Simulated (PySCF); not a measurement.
# SO3 (sulfur trioxide) at PBE0/6-311+G(d,p)

Aim: the energy change on altering one bond length of SO3 (sulfur trioxide) at PBE0/6-311+G**, from 2 runs. 

The results are computed with PySCF 2.14.0.

6 further runs of the same task are left out: 3 that didn't finish, 3 set aside as unsound or not needed.

**Experimental background.**

Sulfur trioxide, SO₃, free molecule

The free SO₃ molecule is planar with D₃h symmetry, its three equivalent S–O bonds having strong multiple-bond character and a length of 1.4198 Å from infrared spectroscopy, a compiled value [8]. Removing one oxygen atom to leave SO₂ takes 342.7 kJ/mol in a reference compilation [7]. A static well depth exceeds the zero-kelvin dissociation energy by roughly 14 kJ/mol, the zero-point energy lost when the bond breaks.

For formation of the gas from the elements, reference works give enthalpies of −94.6 kcal/mol at 298.16 K [1], −94.39 kcal/mol at 298.15 K [2] and −395.4 kJ/mol [3]; these agree to within about 1 kJ/mol. The compiled standard molar entropy of the gas is 256.65 J/(mol K) at 298.15 K [4].

The electrons are firmly held, with a compiled first ionisation energy of 12.82 eV [6]. The oxygen atoms are only weakly basic: the compiled proton affinity is 588.3 kJ/mol [5], well below that of water.

The asymmetric stretch ν₃ is represented by an infrared band at 1396 cm⁻¹, assigned to SO₃ in an SO₂-containing mixed ice irradiated with soft X-rays at 50 K [9]. The same table also lists the band for unirradiated ice at 90 K [9], which makes its assignment to an irradiation product uncertain. It belongs in any case to a molecule in ice, and is a poor reference for the free molecule.

Sources

[1] a printed reference work, on thermodynamic properties and molecular dipole moments tables
[2] a printed reference work, on heats and free energies of formation of compounds
[3] a printed reference work, on standard thermodynamic properties of inorganic and organic substances
[4] a printed reference work, on thermochemical data of inorganic oxides and sulfates
[5] a printed reference work, on gas-phase proton affinities of small molecules
[6] a printed reference work, on ionisation energies of gas-phase atoms and small molecules
[7] a printed reference work, on melting points, boiling points and bond dissociation energies
[8] a printed reference work, on gas-phase molecular structures of inorganic molecules
[9] "The effect of broadband soft X-rays in SO2-containing ices: Implication on the photochemistry of ices towards young stellar objects" (2015, arXiv:1509.00237)

This is context; the session makes no direct comparison.

## (1) The molecule

SO3 has 4 atoms, charge 0, and is taken as a singlet. SMILES: `O=S(=O)=O`. The shape is that of a GFN2-xTB optimisation.

Bond lengths: O1–S2 1.418 Å, S2–O3 1.418 Å, S2–O4 1.418 Å. Angles: O1–S2–O3 120.0°, O1–S2–O4 120.0°, O3–S2–O4 120.0°.

## (2) The energy at PBE0/6-311+G(d,p)

Input file calc.py:

```python
from pyscf import gto, dft

molecule = gto.Mole()
molecule.atom = [
    ('O', (-1.120230, -0.683760, 0.536200)),
    ('S', (0.000050, -0.000150, -0.000380)),
    ('O', (1.307630, -0.327510, 0.440320)),
    ('O', (-0.187450, 1.011420, -0.976150)),
]
molecule.spin = 0
molecule.verbose = 3
molecule.max_memory = 1860
molecule.basis = '6-311+g**'
molecule.build()

myscf = dft.RKS(molecule)
myscf.xc = 'pbe0'
myscf.conv_tol = 1e-10
myscf.grids.level = 5
myscf.kernel()
if not myscf.converged:
    myscf = myscf.newton().run(myscf.mo_coeff, myscf.mo_occ)

e_tot = myscf.e_tot
print('E = %.10f Eh' % e_tot)
```

The run is started by

```
$ OMP_NUM_THREADS=1 python calc.py
```

What it wrote:

```text
converged SCF energy = -623.469427003935
E = -623.4694270039 Eh
```

Run time: 11 s. Hardware: 1 thread of Arm Neoverse V2, shared host; peak memory 0.48 GiB.

## (3) The distorted shape at the same level

Input file run.py:

```python
from pyscf import gto, dft

mol = gto.M(
    atom=[
    ('O', (-2.464529, -1.504070, 1.180078)),
    ('S', (0.000050, -0.000150, -0.000380)),
    ('O', (1.307630, -0.327510, 0.440320)),
    ('O', (-0.187450, 1.011420, -0.976150)),
],
    verbose=4,
    basis='6-311+g**',
    spin=0,
    max_memory=1860,
)

mf = dft.RKS(mol)
mf.xc = 'pbe0'
mf.grids.level = 5
mf.conv_tol = 1e-10
mf.kernel()
if not mf.converged:
    mf = mf.newton().run(mf.mo_coeff, mf.mo_occ)

e_tot = mf.e_tot
print('E = %.10f Eh' % e_tot)
```

The run is started by

```
$ OMP_NUM_THREADS=1 python run.py
```

What it wrote:

```text
PySCF version 2.14.0

[INPUT] num. atoms = 4
[INPUT] num. electrons = 40
[INPUT] charge = 0
[INPUT] spin (= nelec alpha-beta = 2S) = 0
[INPUT] symmetry False subgroup None
[INPUT] Mole.unit = angstrom
[INPUT] Symbol           X                Y                Z      unit          X                Y                Z       unit  Magmom
[INPUT]  1 O     -2.464529000000  -1.504070000000   1.180078000000 AA   -4.657284836048  -2.842280372175   2.230024225624 Bohr   0.0
[INPUT]  2 S      0.000050000000  -0.000150000000  -0.000380000000 AA    0.000094486306  -0.000283458919  -0.000718095927 Bohr   0.0
[INPUT]  3 O      1.307630000000  -0.327510000000   0.440320000000 AA    2.471062572265  -0.618904203056   0.832084207168 Bohr   0.0
[INPUT]  4 O     -0.187450000000   1.011420000000  -0.976150000000 AA   -0.354229162050   1.911306796908  -1.844656156494 Bohr   0.0

nuclear repulsion = 147.88362122419
number of shells = 44
number of NR pGTOs = 154
number of NR cGTOs = 96
basis = 6-311+g**
ecp = {}

[... 76 lines left out ...]
converged SCF energy = -623.257608666755
E = -623.2576086668 Eh
```

Wall time 23 s (1 thread of Arm Neoverse V2, shared host); peak memory 0.48 GiB.

## (4) Results

At PBE0/6-311+G**:

| quantity | value |
| --- | --- |
| first shape: total energy | -623.46943 Eh |
| first shape: dipole moment | 0.00 D |
| first shape: HOMO energy | -10.10 eV |
| first shape: LUMO energy | -2.72 eV |
| first shape: HOMO–LUMO gap | 7.39 eV |
| distorted shape: total energy | -623.25761 Eh |
| distorted shape: dipole moment | 0.12 D |
| distorted shape: HOMO energy | -10.13 eV |
| distorted shape: LUMO energy | -7.28 eV |
| distorted shape: HOMO–LUMO gap | 2.86 eV |
| energy change with the O1–S2 bond stretched from 1.418 to 3.119 Å | 5.764 eV |

In words: One bond (distorted shape) is far stretched, which a spin-restricted single reference describes badly; a broken-symmetry solution may lie lower. With the O1–S2 bond stretched from 1.418 to 3.119 Å the energy rises by 5.76 eV (133 kcal/mol). The first shape isn't relaxed at this level, so the change isn't measured from a minimum. A restricted reference can't describe the breaking bond well at this length. Mulliken charges (distorted shape) run from -0.20 on O3 to +0.50 on S2; in a basis this large or diffuse they mean little.
